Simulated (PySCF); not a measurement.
# PF3 (SMILES FP(F)F): B2PLYP/STO-6G

What is the energy change on altering one bond length of PF3 at B2PLYP/STO-6G? The job is set up through a Python script.

The results are computed with PySCF 2.14.0.

32 further runs of the same task are left out: 15 that didn't finish, 17 set aside as unsound or not needed.

**What is known from experiment.**

These values describe the free PF₃ molecule in the gas phase, a pyramidal symmetric top, and all come from reference works. The rotational constant for the axes perpendicular to the symmetry axis (A = B) is 7819.9 MHz, compiled from rotational spectroscopy [5]. Another compilation gives 0.260847 cm⁻¹ [4], which on conversion agrees to about 0.1 MHz.

All four fundamentals appear in two compilations each. The symmetric stretch ν₁ (A₁) is put at 893.2 cm⁻¹ [2] and 892 cm⁻¹ [3], and the symmetric bend ν₂ (A₁) at 486.5 cm⁻¹ [2] and 487 cm⁻¹ [3]. The degenerate stretch ν₃ (E) is put at 858.4 cm⁻¹ [2] and 860 cm⁻¹ [1], and the degenerate bend ν₄ (E) at 345.6 cm⁻¹ [2] and 344 cm⁻¹ [1]. Within each pair the difference is below 2 cm⁻¹. Because these are observed fundamentals, harmonic wavenumbers calculated for the static molecule should lie higher, by roughly 10 cm⁻¹ for the stretches.

The dipole moment is given as 1.03 D [9] and 1.0 D [7]. For the geometry, one work gives a P–F length of 157 pm and an F–P–F angle of 97.7° [6]. Another gives a length of 1.56 Å, from gas electron diffraction or microwave work [8].

The first ionisation energy is 12.30 eV [13]. This matches the vertical energy usually reported for PF₃; the adiabatic energy is lower. The electron affinity is given as −1 eV [13], the negative sign meaning that the anion lies above the neutral molecule and a free electron.

The enthalpy of formation is less settled. The standard value for the gas is given as −958.4 kJ/mol [10], whereas other compilations have about −919 kJ/mol. A value of −944.8 kJ/mol, derived from the reaction of CaF₂ with PCl₃ [12], is 13.6 kJ/mol less negative than the first. An older value for the ideal gas, formed from the elements at 0 K, is −224.0 ± 0.9 kcal/mol [11]. Any comparison must use the same reference form of phosphorus, since red phosphorus lies below white by roughly 18 kJ/mol per mole of atoms.

Three geometric values are doubtful. A P–F length of 1.54 Å [7] is an old value and is short against the usual 1.57 Å. The accompanying F–P–F angle of 104° [7] is also old and is clearly too wide, the usual angle being about 97.8°. An angle of 96.9°, from gas electron diffraction or microwave work [8], is much closer but still slightly low, and later gas-phase work favours the larger angle.

Sources

[1] a printed reference work, on vibrational frequencies and rotational constants of small molecules
[2] a printed reference work, on vibrational frequencies of pyramidal inorganic molecules and ions
[3] a printed reference work, on rotational constants, vibrational frequencies and rotation barriers of molecules
[4] a printed reference work, on rotational constants and geometries of four-atomic molecules
[5] a printed reference work, on rotational energy levels of symmetric rotor molecules
[6] a printed reference work, on bonding and geometry of period 3 fluorides
[7] a printed reference work, on dipole moments and bond data of small molecules
[8] a printed reference work, on shapes of AB3 molecules and bond angles
[9] a printed reference work, on dielectric and dipole properties of inorganic substances
[10] a printed reference work, on standard thermodynamic properties of inorganic substances
[11] a printed reference work, on enthalpies of formation of small gas molecules
[12] a printed reference work, on thermochemistry and electrode potentials of phosphorus compounds
[13] a printed reference work, on absolute electronegativity and hardness of atoms and ligands

This is context; the session makes no direct comparison.

**1. The system as given**

The species is PF3 (4 atoms), meant as a singlet with charge 0. SMILES: `FP(F)F`. The shape is that of a GFN2-xTB optimisation.

Bond lengths: P1–F2 1.597 Å, P1–F3 1.598 Å, P1–F4 1.598 Å. Angles: F2–P1–F3 94.0°, F2–P1–F4 93.9°, F3–P1–F4 94.0°.

**2. The energy at B2PLYP/STO-6G**

Input file mol.xyz:

```xyz
4

P     -0.004630     0.005090     0.642290
F      1.349610    -0.029560    -0.203150
F     -0.648490     1.180250    -0.228190
F     -0.696500    -1.155780    -0.210950
```

Input file calc.py:

```python
# PF3
from pyscf import gto, dft, mp

system = gto.Mole()
system.atom = 'mol.xyz'
system.basis = 'sto-6g'
system.verbose = 4
system.spin = 0
system.max_memory = 1860
system.build()

mf = dft.RKS(system, xc='0.53*HF + 0.47*B88, 0.73*LYP')
mf.grids.level = 5
mf.conv_tol = 1e-10
mf.kernel()
if not mf.converged:
    mf = mf.newton().run(mf.mo_coeff, mf.mo_occ)

pt = mp.MP2(mf, frozen=8).run()
energy = mf.e_tot + 0.27 * pt.e_corr
print('PT2 part  %.8f' % (0.27 * pt.e_corr))
print('E(%s) = %.9f' % ('B2PLYP', energy))
```

The run is started by

```sh
OMP_NUM_THREADS=1 python calc.py
```

Standard output:

```text
PySCF version 2.14.0

[INPUT] num. atoms = 4
[INPUT] num. electrons = 42
[INPUT] charge = 0
[INPUT] spin (= nelec alpha-beta = 2S) = 0
[INPUT] symmetry False subgroup None
[INPUT] Mole.unit = angstrom
[INPUT] Symbol           X                Y                Z      unit          X                Y                Z       unit  Magmom
[INPUT]  1 P     -0.004630000000   0.005090000000   0.642290000000 AA   -0.008749431957   0.009618705974   1.213752192547 Bohr   0.0
[INPUT]  2 F      1.349610000000  -0.029560000000  -0.203150000000 AA    2.550393274974  -0.055860304242  -0.383897862205 Bohr   0.0
[INPUT]  3 F     -0.648490000000   1.180250000000  -0.228190000000 AA   -1.225468494519   2.230349258518  -0.431216604365 Bohr   0.0
[INPUT]  4 F     -0.696500000000  -1.155780000000  -0.210950000000 AA   -1.316194245760  -2.184107660250  -0.398637725977 Bohr   0.0

nuclear repulsion = 189.190298308544
number of shells = 14
number of NR pGTOs = 144
number of NR cGTOs = 24
basis = sto-6g
ecp = {}

******** <class 'pyscf.dft.rks.RKS'> ********
method = RKS
initial guess = minao
damping factor = 0
level_shift factor = 0
DIIS = <class 'pyscf.scf.diis.CDIIS'>
diis_start_cycle = 1
diis_space = 8
diis_damp = 0
SCF conv_tol = 1e-10
SCF conv_tol_grad = None
SCF max_cycles = 50
direct_scf = True
direct_scf_tol = 1e-13
XC library pyscf.dft.libxc version 7.0.0
    S. Lehtola, C. Steigemann, M. J.T. Oliveira, and M. A.L. Marques.,  SoftwareX 7, 1–5 (2018)
XC functionals = 0.53*HF + 0.47*B88, 0.73*LYP
    A. D. Becke.,  Phys. Rev. A 38, 3098 (1988)
    C. Lee, W. Yang, and R. G. Parr.,  Phys. Rev. B 37, 785 (1988)
    B. Miehlich, A. Savin, H. Stoll, and H. Preuss.,  Chem. Phys. Lett. 157, 200 (1989)
radial grids:
    Treutler-Ahlrichs [JCP 102, 346 (1995); DOI:10.1063/1.469408] (M4) radial grids

becke partition: Becke, JCP 88, 2547 (1988); DOI:10.1063/1.454033
pruning grids: <function nwchem_prune>
grids dens level: 5
symmetrized grids: False
atomic radii adjust function: <function treutler_atomic_radii_adjust>
small_rho_cutoff = 0
Set gradient conv threshold to 1e-05
Initial guess from minao.
tot grids = 175224
init E= -637.85457275671
  HOMO = -0.339992905567969  LUMO = 0.103242132057465  gap/eV = 12.06104
cycle= 1 E= -637.410049979699  delta_E= 0.445  |g|= 0.595  |ddm|= 2.63
  HOMO = -0.187649214450549  LUMO = 0.233423255596978  gap/eV = 11.45797
cycle= 2 E= -637.526741724485  delta_E= -0.117  |g|= 0.365  |ddm|= 1.59
  HOMO = -0.225015784941381  LUMO = 0.277047445027852  gap/eV = 13.66184
cycle= 3 E= -637.577180589875  delta_E= -0.0504  |g|= 0.0136  |ddm|= 0.543
  HOMO = -0.226716126291139  LUMO = 0.281956038601125  gap/eV = 13.84167
cycle= 4 E= -637.577382229879  delta_E= -0.000202  |g|= 0.00177  |ddm|= 0.0562
  HOMO = -0.226390051749523  LUMO = 0.281487297597889  gap/eV = 13.82005
cycle= 5 E= -637.577385822405  delta_E= -3.59e-06  |g|= 0.000266  |ddm|= 0.00784
  HOMO = -0.226405960135583  LUMO = 0.281502365586656  gap/eV = 13.82089
cycle= 6 E= -637.577385864547  delta_E= -4.21e-08  |g|= 0.000127  |ddm|= 0.000825
  HOMO = -0.226410916745865  LUMO = 0.281493414035623  gap/eV = 13.82078
cycle= 7 E= -637.577385872829  delta_E= -8.28e-09  |g|= 1.1e-05  |ddm|= 0.000281
  HOMO = -0.226410877551737  LUMO = 0.281494995174023  gap/eV = 13.82082
cycle= 8 E= -637.577385872942  delta_E= -1.13e-10  |g|= 1.44e-06  |ddm|= 4.32e-05
  HOMO = -0.226411109416976  LUMO = 0.281495042848188  gap/eV = 13.82083
cycle= 9 E= -637.577385872943  delta_E= -1.59e-12  |g|= 1.85e-07  |ddm|= 5.57e-06
  HOMO = -0.226411122787456  LUMO = 0.281494971796488  gap/eV = 13.82083
Extra cycle  E= -637.577385872944  delta_E= -4.55e-13  |g|= 5.91e-08  |ddm|= 5.1e-07
converged SCF energy = -637.577385872944

******** <class 'pyscf.mp.mp2.RMP2'> ********
nocc = 13, nmo = 16
frozen orbitals 8
E(RMP2) = -637.697885478752  E_corr = -0.120499605808206
E(SCS-RMP2) = -637.70285420246  E_corr = -0.125468329516727
E_corr(same-spin) = -0.0220744585997539
E_corr(oppo-spin) = -0.0984251472084523
PT2 part  -0.03253489
E(B2PLYP) = -637.609920767
```

Run time: 3.6 s. Hardware: 1 thread of Arm Neoverse V2, shared host; peak memory 0.22 GiB.

**3. The distorted shape**

Input file run.py:

```python
from pyscf import gto, dft, mp

mol = gto.M(
    atom='''
P      1.560190     2.642098     3.148626
F      4.119333     2.576619     1.550976
F      0.343471     4.862828     1.503657
F     -1.316194    -2.184108    -0.398638
''',
    unit='bohr',
    verbose=3,
    basis='sto-6g',
    max_memory=1860,
)

mf = dft.RKS(mol, xc='0.53*HF + 0.47*B88, 0.73*LYP')
mf.grids.level = 5
mf.conv_tol = 1e-10
mf.kernel()
if not mf.converged:
    mf = mf.newton().run(mf.mo_coeff, mf.mo_occ)

pt = mp.MP2(mf, frozen=8).run()
e_tot = mf.e_tot + 0.27 * pt.e_corr
print('PT2 part  %.8f' % (0.27 * pt.e_corr))
print(f'total energy: {e_tot:.8f} hartree')
```

The run is started by

```sh
OMP_NUM_THREADS=1 python run.py
```

Standard output:

```text
converged SCF energy = -637.312493119833
E(RMP2) = -637.839596025862  E_corr = -0.527102906028359
E(SCS-RMP2) = -637.92089034101  E_corr = -0.608397221176842
PT2 part  -0.14231778
total energy: -637.45481090 hartree
```

Run time: 9.9 s. Hardware: 1 thread of Arm Neoverse V2, shared host; peak memory 0.22 GiB.

**4. What came out**

Level: B2PLYP/STO-6G, 8 core orbitals frozen.

| quantity | value |
| --- | --- |
| first shape: total energy | -637.60992 Eh |
| first shape: dipole moment (SCF part) | 1.42 D |
| first shape: HOMO energy (SCF part's orbitals) | -6.16 eV |
| first shape: LUMO energy (SCF part's orbitals) | 7.66 eV |
| first shape: HOMO–LUMO gap (SCF part's orbitals) | 13.82 eV |
| distorted shape: total energy | -637.45481 Eh |
| distorted shape: dipole moment (SCF part) | 3.41 D |
| distorted shape: HOMO energy (SCF part's orbitals) | -2.60 eV |
| distorted shape: LUMO energy (SCF part's orbitals) | -0.06 eV |
| distorted shape: HOMO–LUMO gap (SCF part's orbitals) | 2.54 eV |
| energy change with the P1–F4 bond stretched from 1.598 to 3.516 Å | 4.221 eV |

One bond (distorted shape) is far stretched, which a spin-restricted single reference describes badly; perturbation theory on it can break down and give far too much correlation. With the P1–F4 bond stretched from 1.598 to 3.516 Å the energy rises by 4.22 eV (97 kcal/mol). The first shape isn't relaxed at this level, so the change isn't measured from a minimum. A restricted reference can't describe the breaking bond well at this length. The minimal basis adds a large error of its own.
